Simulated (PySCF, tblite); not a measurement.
# Cl2: changes of charge

Wanted: changes of charge for Cl2 (`ClCl`).

Programs: tblite 0.8.0 and PySCF 2.14.0, with routines of our own; each step states its level. All values are computed. Atoms count from 0.

**The experiment to reproduce.**

Molecular chlorine, $\mathrm{Cl_2}$: measured properties

Chlorine is a diatomic gas under ordinary conditions. The values below are compiled ones from reference works and describe the gaseous molecule.

Spectroscopy gives an equilibrium bond length of $0.1989\ \mathrm{nm}$ [7]. Another compilation has $1.99\ \text{Å}$ [2], and an old value from band spectra is $1.98\ \text{Å}$ [8]. The harmonic constant of the stretching vibration is listed as $559.7\ \mathrm{cm^{-1}}$ [2]. An older spectroscopic value of $564.9\ \mathrm{cm^{-1}}$ [7] is doubtful, since it lies above the usual harmonic constant of about $560\ \mathrm{cm^{-1}}$, and the observed fundamental is lower still.

The spectroscopic dissociation energy $D_0$ is $2.481\ \mathrm{eV}$ [7]. The bond dissociation energy at $298\ \mathrm{K}$, from thermochemical data, is $58.2\ \mathrm{kcal/mol}$ [5], or about $2.5\ \mathrm{eV}$; the same figure is also tabulated simply as the bond energy [6]. The value at $298\ \mathrm{K}$ is expected to exceed $D_0$ by about $0.04\ \mathrm{eV}$, because it includes the thermal enthalpy of the atoms and the molecule. A static calculation without spin-orbit coupling should give a well deeper than $D_0$ by roughly $0.1\ \mathrm{eV}$, about one third of it from zero-point energy and the rest from the spin-orbit lowering of the two free atoms.

The first ionization energy is given as $11.48 \pm 0.01\ \mathrm{eV}$ [1] and as $11.50\ \mathrm{eV}$ [2]. For the electron affinity there are two older values, $2.44\ \mathrm{eV}$ [13] and $2.5\ \mathrm{eV}$ [12]. Both are close to the accepted adiabatic affinity of about $2.4\ \mathrm{eV}$; the vertical affinity is much smaller, as the bond lengthens considerably in the anion.

The mean polarizability volume is $4.50\ \text{Å}^3$ from molar refraction [11]. Other compiled values are $4.6 \times 10^{-30}\ \mathrm{m^3}$ [10] and an older $46.1 \times 10^{-25}\ \mathrm{cm^3}$ [9], which agree with each other at about $4.6\ \text{Å}^3$.

The molar heat capacity of the gas at constant pressure is $34.13\ \mathrm{J\,K^{-1}\,mol^{-1}}$ at $288.15\ \mathrm{K}$ and $1\ \mathrm{atm}$ [4]. At constant volume it is $6.01\ \mathrm{cal\,K^{-1}\,mol^{-1}}$ at room temperature [3], slightly below the usual value of roughly $6.1$ in the same unit.

Sources

[1] a printed reference work, on ionization potentials of molecular species
[2] a printed reference work, on atomic polarizabilities and spectroscopic constants of diatomic molecules
[3] a printed reference work, on kinetic theory and specific heats of gases
[4] a printed reference work, on heat capacities of gases and energy equipartition
[5] a printed reference work, on bond dissociation energies of gaseous molecules
[6] a printed reference work, on lone pairs, electronegativity and diatomic bond energies
[7] a printed reference work, on molecular spectroscopy data for small molecules
[8] a printed reference work, on interatomic potentials and constants of diatomic molecules
[9] a printed reference work, on high-pressure gas chromatography with supercritical mobile phases
[10] a printed reference work, on induced dipole interactions and molecular polarizabilities
[11] a printed reference work, on dipole moments and polarizabilities of small molecules
[12] a printed reference work, on ionization and excitation processes in gas plasmas
[13] a printed reference work, on molecular dipole moments, polarizabilities and electron affinities

The values used for the comparison:

From NIST CCCBDB values in ase.data.cccbdb_ip, for the gas of Cl2: ionisation energy 11.49 eV (vertical); ionisation energy 11.48 eV (adiabatic).

How close the calculation comes is told below.

## 1. The system as given

2 atoms, charge 0, multiplicity 1; geometry from: start built from the parent or by distance geometry.

## 2. Geometry optimisation with GFN2-xTB

The job: settings as JSON, then the geometry in Å.

```
{"job": {"kind": "relax", "xc": "GFN2-xTB", "basis": "xTB"}, "charge": 0, "multiplicity": 1}
Cl     1.055200    -0.006100    -0.005300
Cl    -1.049700     0.008700    -0.023000
```

On the command line:

```console
OMP_NUM_THREADS=1 python redox_run.py task.json out
```

The driver reads the jobs from task.json and runs them one after another.

What it wrote:

```text
step      E/eV     max force
  0    -247.00223    1.267
  1    -247.03979    0.796
  2    -247.06043    0.155
  3    -247.06113    0.014
  4    -247.06114    0.000
```

Along the way:

```
step  energy from step 0 (eV)  largest force (eV/Å)
   0                   0.0000                1.2671
   1                  -0.0376                0.7961
   2                  -0.0582                0.1550
   3                  -0.0589                0.0140
   4                  -0.0589                0.0000
```

The bond:

```
   bond  before (Å)  after (Å)  change (Å)
Cl0–Cl1       2.105      2.017      -0.088
```

The next job starts from the end point, and lists it.

## 3. Infrared spectrum with GFN2-xTB

The job: settings as JSON, then the geometry in Å.

```
{"job": {"kind": "ir", "xc": "GFN2-xTB", "basis": "xTB"}, "charge": 0, "multiplicity": 1}
Cl     1.011128    -0.005808    -0.005653
Cl    -1.005614     0.008344    -0.022644
```

What it wrote:

```text
mode    cm-1     km/mol
  1     510.0      0.00
ZPE 3.051  H(298)-E 12.296  G(298)-E -54.296 kJ/mol  S 223.35 J/(mol K)
```

Which atoms move in the most intense modes:

```
cm⁻¹  km/mol               atoms
 510     0.0  Cl1 50 %, Cl0 50 %
```

## 4. Relaxing the molecule at PBE0-D3(BJ)/ma-def2-SVP

The job: settings as JSON, then the geometry in Å.

```
{"job": {"xc": "PBE0", "basis": "ma-def2-SVP", "d3": "d3bj", "grid": 1, "kind": "geom"}, "charge": 0, "multiplicity": 1}
Cl     1.011128    -0.005808    -0.005653
Cl    -1.005614     0.008344    -0.022644
```

What it wrote:

```text
step   0  E = -919.77278642  max force = 0.004425
step   1  E = -919.77283730  max force = 0.000390
step   2  E = -919.77283774  max force = 0.000012
optimisation converged
```

Wall time 1.1 s (1 thread of Arm Neoverse V1, shared host).

The steps of the relaxation:

```
step  energy from step 0 (eV)  largest force component (eV/Å)
   0                   0.0000                          0.2275
   1                  -0.0014                          0.0201
   2                  -0.0014                          0.0006
```

The bond:

```
   bond  before (Å)  after (Å)  change (Å)
Cl0–Cl1       2.017      2.029      +0.013
```

The next job starts from the end point, and lists it.

```
                         at the end point         value
  point group (found at 0.08 Å tolerance)         Dinfh
rotational constants (GHz, main isotopes)  7.018, 7.018
                        dipole moment (D)          0.00
```

## 5. Harmonic vibrations (Cl2): PBE0-D3(BJ)/ma-def2-SVP

The job: settings as JSON, then the geometry in Å.

```
{"job": {"xc": "PBE0", "basis": "ma-def2-SVP", "d3": "d3bj", "grid": 2, "kind": "hessian"}, "charge": 0, "multiplicity": 1}
Cl     1.017333    -0.006552    -0.004797
Cl    -1.011889     0.009096    -0.023509
```

What it wrote:

```text
coarse grid: 3248 points
cycle   1  E = -919.6792134097  dE =  9.245e-02  |g| = 1.260e-01  |ddm| = 1.505e+00
cycle   2  E = -919.6813168600  dE = -2.103e-03  |g| = 9.255e-02  |ddm| = 1.808e-01
cycle   3  E = -919.6835693961  dE = -2.253e-03  |g| = 9.337e-03  |ddm| = 9.348e-02
cycle   4  E = -919.6835930189  dE = -2.362e-05  |g| = 6.662e-04  |ddm| = 9.528e-03
cycle   5  E = -919.6835931253  dE = -1.065e-07  |g| = 1.294e-04  |ddm| = 1.143e-03
final grid: 23496 points
cycle   6  E = -919.7728140773  dE = -3.188e-06  |g| = 1.147e-03  |ddm| = 5.899e-03
cycle   7  E = -919.7728143108  dE = -2.335e-07  |g| = 6.909e-04  |ddm| = 2.649e-03
cycle   8  E = -919.7728144230  dE = -1.123e-07  |g| = 6.670e-05  |ddm| = 9.567e-04
cycle   9  E = -919.7728144242  dE = -1.155e-09  |g| = 1.067e-05  |ddm| = 6.644e-05
cycle  10  E = -919.7728144242  dE = -3.070e-11  |g| = 1.784e-07  |ddm| = 1.112e-05
converged SCF energy = -919.7728144242

mode    cm-1
  1     524.2
ZPE 3.135  H(298)-E 12.355  G(298)-E -54.227 kJ/mol  S 223.32 J/(mol K)
```

It took 3 s on 1 thread of Arm Neoverse V1, shared host.

Zero-point energy 3.13 kJ/mol (xTB gave 3.05).

## 6. Single point (Cl₂): M06-2X/ma-def2-TZVP

Geometry: PBE0-D3(BJ)/ma-def2-SVP.

The job: settings as JSON, then the geometry in Å.

```
{"job": {"kind": "sp", "xc": "M06-2X", "basis": "ma-def2-TZVP", "grid": 3}, "charge": 0, "multiplicity": 1}
Cl     1.017333    -0.006552    -0.004797
Cl    -1.011889     0.009096    -0.023509
```

What it wrote:

```text
coarse grid: 12632 points
cycle   1  E = -920.3496932923  dE =  8.477e-02  |g| = 2.050e-01  |ddm| = 1.171e+00
cycle   2  E = -920.3544932586  dE = -4.800e-03  |g| = 1.299e-01  |ddm| = 1.783e-01
cycle   3  E = -920.3579503223  dE = -3.457e-03  |g| = 2.126e-02  |ddm| = 9.265e-02
cycle   4  E = -920.3580574549  dE = -1.071e-04  |g| = 1.529e-03  |ddm| = 1.314e-02
cycle   5  E = -920.3580583671  dE = -9.122e-07  |g| = 3.798e-04  |ddm| = 2.031e-03
final grid: 37760 points
cycle   6  E = -920.3604153954  dE = -5.073e-06  |g| = 2.249e-03  |ddm| = 8.091e-03
cycle   7  E = -920.3604158382  dE = -4.429e-07  |g| = 1.206e-03  |ddm| = 2.732e-03
cycle   8  E = -920.3604160285  dE = -1.903e-07  |g| = 1.403e-04  |ddm| = 1.006e-03
cycle   9  E = -920.3604160326  dE = -4.108e-09  |g| = 2.972e-05  |ddm| = 9.063e-05
converged SCF energy = -920.3604160326
```

Wall time 1.1 s (1 thread of Arm Neoverse V1, shared host).

## 7. Single point (Cl₂+ (doublet)): M06-2X/ma-def2-TZVP

Geometry: PBE0-D3(BJ)/ma-def2-SVP, that of another charge or spin state.

The job: settings as JSON, then the geometry in Å.

```
{"job": {"kind": "sp", "xc": "M06-2X", "basis": "ma-def2-TZVP", "grid": 3}, "charge": 1, "multiplicity": 2}
Cl     1.017333    -0.006552    -0.004797
Cl    -1.011889     0.009096    -0.023509
```

What it wrote:

```text
final grid: 37760 points
cycle   1  E = -919.9220703731  dE = -2.514e-02  |g| = 1.276e-01  |ddm| = 3.829e-01
cycle   2  E = -919.9255194951  dE = -3.449e-03  |g| = 8.050e-02  |ddm| = 1.853e-01
cycle   3  E = -919.9278112115  dE = -2.292e-03  |g| = 8.336e-03  |ddm| = 5.572e-02
cycle   4  E = -919.9278383786  dE = -2.717e-05  |g| = 1.460e-03  |ddm| = 6.155e-03
cycle   5  E = -919.9278395601  dE = -1.181e-06  |g| = 2.117e-04  |ddm| = 1.397e-03
cycle   6  E = -919.9278395994  dE = -3.932e-08  |g| = 2.103e-05  |ddm| = 3.837e-04
cycle   7  E = -919.9278395997  dE = -3.470e-10  |g| = 2.829e-06  |ddm| = 3.820e-05
converged SCF energy = -919.9278395997
```

It took 2.1 s on 1 thread of Arm Neoverse V1, shared host.

## 8. Optimising the geometry with GFN2-xTB

This step treats Cl₂+ (doublet), labelled `Cl[Cl+]` (the label fixes atoms and charge, not where charge and spin sit).

The job: settings as JSON, then the geometry in Å.

```
{"job": {"kind": "relax", "xc": "GFN2-xTB", "basis": "xTB"}, "charge": 1, "multiplicity": 2}
Cl     1.033600    -0.012700    -0.010100
Cl    -1.022600     0.017800    -0.046500
```

What it wrote:

```text
step      E/eV     max force
  0    -231.12715    1.412
  1    -231.17352    0.873
  2    -231.19766    0.170
  3    -231.19848    0.015
  4    -231.19849    0.000
```

The steps of the relaxation:

```
step  energy from step 0 (eV)  largest force (eV/Å)
   0                   0.0000                1.4124
   1                  -0.0464                0.8732
   2                  -0.0705                0.1701
   3                  -0.0713                0.0150
   4                  -0.0713                0.0000
```

The bond:

```
   bond  before (Å)  after (Å)  change (Å)
Cl0–Cl1       2.057      1.961      -0.096
```

The final coordinates are the input of the step that follows.

## 9. Vibrational analysis with GFN2-xTB

The job: settings as JSON, then the geometry in Å.

```
{"job": {"kind": "ir", "xc": "GFN2-xTB", "basis": "xTB"}, "charge": 1, "multiplicity": 2}
Cl     0.985657    -0.011961    -0.010928
Cl    -0.974699     0.017041    -0.045675
```

What it wrote:

```text
mode    cm-1     km/mol
  1     517.0      0.00
ZPE 3.093  H(298)-E 12.325  G(298)-E -57.544 kJ/mol  S 234.34 J/(mol K)
```

Which atoms move in the most intense modes:

```
cm⁻¹  km/mol               atoms
 517     0.0  Cl0 50 %, Cl1 50 %
```

## 10. Geometry optimisation at PBE0-D3(BJ)/ma-def2-SVP

This step treats Cl2+ (doublet), labelled `Cl[Cl+]` (the label fixes atoms and charge, not where charge and spin sit).

The job: settings as JSON, then the geometry in Å.

```
{"job": {"xc": "PBE0", "basis": "ma-def2-SVP", "d3": "d3bj", "grid": 1, "kind": "geom"}, "charge": 1, "multiplicity": 2}
Cl     0.985657    -0.011961    -0.010928
Cl    -0.974699     0.017041    -0.045675
```

What it wrote:

```text
step   0  E = -919.34437646  max force = 0.016114
step   1  E = -919.34495817  max force = 0.002142
step   2  E = -919.34497030  max force = 0.000810
step   3  E = -919.34497196  max force = 0.000227
optimisation converged
```

Wall time 1.9 s (1 thread of Arm Neoverse V1, shared host).

Relaxation path:

```
step  energy from step 0 (eV)  largest force component (eV/Å)
   0                   0.0000                          0.8286
   1                  -0.0158                          0.1101
   2                  -0.0162                          0.0417
   3                  -0.0162                          0.0117
```

The bond:

```
   bond  before (Å)  after (Å)  change (Å)
Cl0–Cl1       1.961      1.923      -0.037
```

The next job starts from the end point, and lists it.

```
                         at the end point         value
  point group (found at 0.08 Å tolerance)         Dinfh
rotational constants (GHz, main isotopes)  7.813, 7.813
                                     ⟨S²⟩         0.753
```

## 11. Harmonic vibrations (Cl2+ (doublet), Cl[Cl+]): PBE0-D3(BJ)/ma-def2-SVP

The job: settings as JSON, then the geometry in Å.

```
{"job": {"xc": "PBE0", "basis": "ma-def2-SVP", "d3": "d3bj", "grid": 2, "kind": "hessian"}, "charge": 1, "multiplicity": 2}
Cl    -0.399395    -0.501353     0.683815
Cl     0.410340     0.506434    -0.740418
```

What it wrote:

```text
coarse grid: 3248 points
cycle   1  E = -919.2145971281  dE =  6.709e-01  |g| = 2.551e-01  |ddm| = 1.216e+00
cycle   2  E = -919.2402833694  dE = -2.569e-02  |g| = 1.753e-01  |ddm| = 5.366e-01
cycle   3  E = -919.2556579439  dE = -1.537e-02  |g| = 1.854e-02  |ddm| = 2.022e-01
cycle   4  E = -919.2558317150  dE = -1.738e-04  |g| = 4.931e-03  |ddm| = 2.776e-02
cycle   5  E = -919.2558453367  dE = -1.362e-05  |g| = 4.469e-04  |ddm| = 5.204e-03
cycle   6  E = -919.2558455208  dE = -1.841e-07  |g| = 5.294e-05  |ddm| = 8.007e-04
final grid: 23496 points
cycle   7  E = -919.3449504557  dE = -4.161e-06  |g| = 8.017e-04  |ddm| = 4.968e-03
cycle   8  E = -919.3449507120  dE = -2.563e-07  |g| = 3.855e-04  |ddm| = 1.815e-03
cycle   9  E = -919.3449507773  dE = -6.538e-08  |g| = 4.970e-05  |ddm| = 5.495e-04
cycle  10  E = -919.3449507787  dE = -1.325e-09  |g| = 1.696e-05  |ddm| = 6.397e-05
cycle  11  E = -919.3449507789  dE = -1.845e-10  |g| = 1.208e-06  |ddm| = 2.493e-05
cycle  12  E = -919.3449507789  dE = -2.387e-12  |g| = 2.256e-07  |ddm| = 2.572e-06
converged SCF energy = -919.3449507789

mode    cm-1
  1     620.1
ZPE 3.709  H(298)-E 12.777  G(298)-E -56.746 kJ/mol  S 233.18 J/(mol K)
```

Run time: 5 s. Hardware: 1 thread of Arm Neoverse V1, shared host.

Zero-point energy 3.71 kJ/mol (xTB gave 3.09).

## 12. Single point (Cl₂): M06-2X/ma-def2-TZVP

Geometry: PBE0-D3(BJ)/ma-def2-SVP, that of another charge or spin state.

The job: settings as JSON, then the geometry in Å.

```
{"job": {"kind": "sp", "xc": "M06-2X", "basis": "ma-def2-TZVP", "grid": 3}, "charge": 0, "multiplicity": 1}
Cl    -0.399395    -0.501353     0.683815
Cl     0.410340     0.506434    -0.740418
```

What it wrote:

```text
coarse grid: 12632 points
cycle   1  E = -920.3482725515  dE =  2.156e-01  |g| = 2.104e-01  |ddm| = 1.215e+00
cycle   2  E = -920.3533478700  dE = -5.075e-03  |g| = 1.406e-01  |ddm| = 1.942e-01
cycle   3  E = -920.3573611424  dE = -4.013e-03  |g| = 1.861e-02  |ddm| = 9.741e-02
cycle   4  E = -920.3574475764  dE = -8.643e-05  |g| = 1.532e-03  |ddm| = 1.328e-02
cycle   5  E = -920.3574485685  dE = -9.921e-07  |g| = 1.827e-04  |ddm| = 2.651e-03
final grid: 37760 points
cycle   6  E = -920.3595061944  dE = -6.105e-06  |g| = 2.259e-03  |ddm| = 1.051e-02
cycle   7  E = -920.3595066287  dE = -4.343e-07  |g| = 1.152e-03  |ddm| = 2.530e-03
cycle   8  E = -920.3595067891  dE = -1.604e-07  |g| = 1.299e-04  |ddm| = 9.746e-04
cycle   9  E = -920.3595067928  dE = -3.688e-09  |g| = 3.688e-05  |ddm| = 1.039e-04
converged SCF energy = -920.3595067928
```

It took 1.2 s on 1 thread of Arm Neoverse V1, shared host.

## 13. Single point (Cl2+ (doublet), Cl[Cl+]): M06-2X/ma-def2-TZVP

Geometry: PBE0-D3(BJ)/ma-def2-SVP.

The job: settings as JSON, then the geometry in Å.

```
{"job": {"kind": "sp", "xc": "M06-2X", "basis": "ma-def2-TZVP", "grid": 3}, "charge": 1, "multiplicity": 2}
Cl    -0.399395    -0.501353     0.683815
Cl     0.410340     0.506434    -0.740418
```

What it wrote:

```text
final grid: 37760 points
cycle   1  E = -919.9306462545  dE = -2.539e-02  |g| = 1.302e-01  |ddm| = 3.923e-01
cycle   2  E = -919.9341811713  dE = -3.535e-03  |g| = 8.326e-02  |ddm| = 1.877e-01
cycle   3  E = -919.9366405168  dE = -2.459e-03  |g| = 7.985e-03  |ddm| = 5.724e-02
cycle   4  E = -919.9366647542  dE = -2.424e-05  |g| = 1.405e-03  |ddm| = 5.982e-03
cycle   5  E = -919.9366658295  dE = -1.075e-06  |g| = 2.047e-04  |ddm| = 1.384e-03
cycle   6  E = -919.9366658657  dE = -3.621e-08  |g| = 2.056e-05  |ddm| = 3.710e-04
cycle   7  E = -919.9366658663  dE = -5.342e-10  |g| = 5.771e-06  |ddm| = 4.617e-05
converged SCF energy = -919.9366658663
```

Run time: 2.2 s. Hardware: 1 thread of Arm Neoverse V1, shared host.

## 14. Single point (Cl₂− (doublet)): M06-2X/ma-def2-TZVP

Geometry: PBE0-D3(BJ)/ma-def2-SVP, that of another charge or spin state.

The job: settings as JSON, then the geometry in Å.

```
{"job": {"kind": "sp", "xc": "M06-2X", "basis": "ma-def2-TZVP", "grid": 3}, "charge": -1, "multiplicity": 2}
Cl     1.017333    -0.006552    -0.004797
Cl    -1.011889     0.009096    -0.023509
```

What it wrote:

```text
final grid: 37760 points
cycle   1  E = -920.3749094293  dE = -1.177e-02  |g| = 2.251e-01  |ddm| = 1.559e+00
cycle   2  E = -920.3790682987  dE = -4.159e-03  |g| = 2.157e-01  |ddm| = 1.582e+00
cycle   3  E = -920.3990887052  dE = -2.002e-02  |g| = 1.299e-02  |ddm| = 4.377e-01
cycle   4  E = -920.3991802799  dE = -9.157e-05  |g| = 3.762e-03  |ddm| = 6.883e-02
cycle   5  E = -920.3992011496  dE = -2.087e-05  |g| = 9.478e-04  |ddm| = 6.210e-02
cycle   6  E = -920.3992053855  dE = -4.236e-06  |g| = 3.158e-04  |ddm| = 3.929e-02
cycle   7  E = -920.3992057181  dE = -3.326e-07  |g| = 5.958e-05  |ddm| = 8.646e-03
cycle   8  E = -920.3992057247  dE = -6.603e-09  |g| = 8.253e-06  |ddm| = 4.141e-04
converged SCF energy = -920.3992057247
```

Wall time 2.4 s (1 thread of Arm Neoverse V1, shared host).

## 15. Geometry optimisation with GFN2-xTB

This step treats Cl₂− (doublet), labelled `[Cl-].[Cl]` (the label fixes atoms and charge, not where charge and spin sit).

The job: settings as JSON, then the geometry in Å.

```
{"job": {"kind": "relax", "xc": "GFN2-xTB", "basis": "xTB"}, "charge": -1, "multiplicity": 2}
Cl     1.033600    -0.012700    -0.010100
Cl    -1.022600     0.017800    -0.046500
```

What it wrote:

```text
step      E/eV     max force
  0    -252.49742    6.144
  1    -253.29170    3.035
  2    -253.62221    1.009
  3    -253.68039    0.390
  4    -253.69349    0.108
  5    -253.69479    0.019
  6    -253.69483    0.001
```

Along the way:

```
step  energy from step 0 (eV)  largest force (eV/Å)
   0                   0.0000                6.1436
   1                  -0.7943                3.0348
   2                  -1.1248                1.0093
   3                  -1.1830                0.3901
   4                  -1.1961                0.1080
   5                  -1.1974                0.0190
   6                  -1.1974                0.0010
```

The bond:

```
   bond  before (Å)  after (Å)  change (Å)
Cl0–Cl1       2.057      2.568      +0.511
```

The end geometry stands in the next job.

## 16. Vibrational analysis with GFN2-xTB

The job: settings as JSON, then the geometry in Å.

```
{"job": {"kind": "ir", "xc": "GFN2-xTB", "basis": "xTB"}, "charge": -1, "multiplicity": 2}
Cl     1.289147    -0.016451    -0.005549
Cl    -1.278189     0.021531    -0.051054
```

What it wrote:

```text
mode    cm-1     km/mol
  1     248.9      0.00
ZPE 1.489  H(298)-E 11.446  G(298)-E -59.446 kJ/mol  S 237.77 J/(mol K)
```

Which atoms move in the most intense modes:

```
cm⁻¹  km/mol               atoms
 249     0.0  Cl1 50 %, Cl0 50 %
```

## 17. Relaxing the molecule at PBE0-D3(BJ)/ma-def2-SVP

This step treats Cl₂− (doublet), labelled `[Cl-].[Cl]` (the label fixes atoms and charge, not where charge and spin sit).

The job: settings as JSON, then the geometry in Å.

```
{"job": {"xc": "PBE0", "basis": "ma-def2-SVP", "d3": "d3bj", "grid": 1, "kind": "geom"}, "charge": -1, "multiplicity": 2}
Cl     1.017333    -0.006552    -0.004797
Cl    -1.011889     0.009096    -0.023509
```

What it wrote:

```text
step   0  E = -919.81973907  max force = 0.156163
step   1  E = -919.86170934  max force = 0.073360
step   2  E = -919.87843402  max force = 0.030468
step   3  E = -919.88327156  max force = 0.011821
step   4  E = -919.88439415  max force = 0.003715
step   5  E = -919.88454241  max force = 0.000766
step   6  E = -919.88454911  max force = 0.000070
optimisation converged
```

Run time: 3.4 s. Hardware: 1 thread of Arm Neoverse V1, shared host.

Relaxation path:

```
step  energy from step 0 (eV)  largest force component (eV/Å)
   0                   0.0000                          8.0302
   1                  -1.1421                          3.7723
   2                  -1.5972                          1.5667
   3                  -1.7288                          0.6079
   4                  -1.7594                          0.1910
   5                  -1.7634                          0.0394
   6                  -1.7636                          0.0036
```

The bond:

```
   bond  before (Å)  after (Å)  change (Å)
Cl0–Cl1       2.029      2.659      +0.629
```

The next job starts from the end point, and lists it.

```
                         at the end point         value
  point group (found at 0.08 Å tolerance)         Dinfh
rotational constants (GHz, main isotopes)  4.090, 4.090
                                     ⟨S²⟩         0.753
```

[end of part 1 of 3]
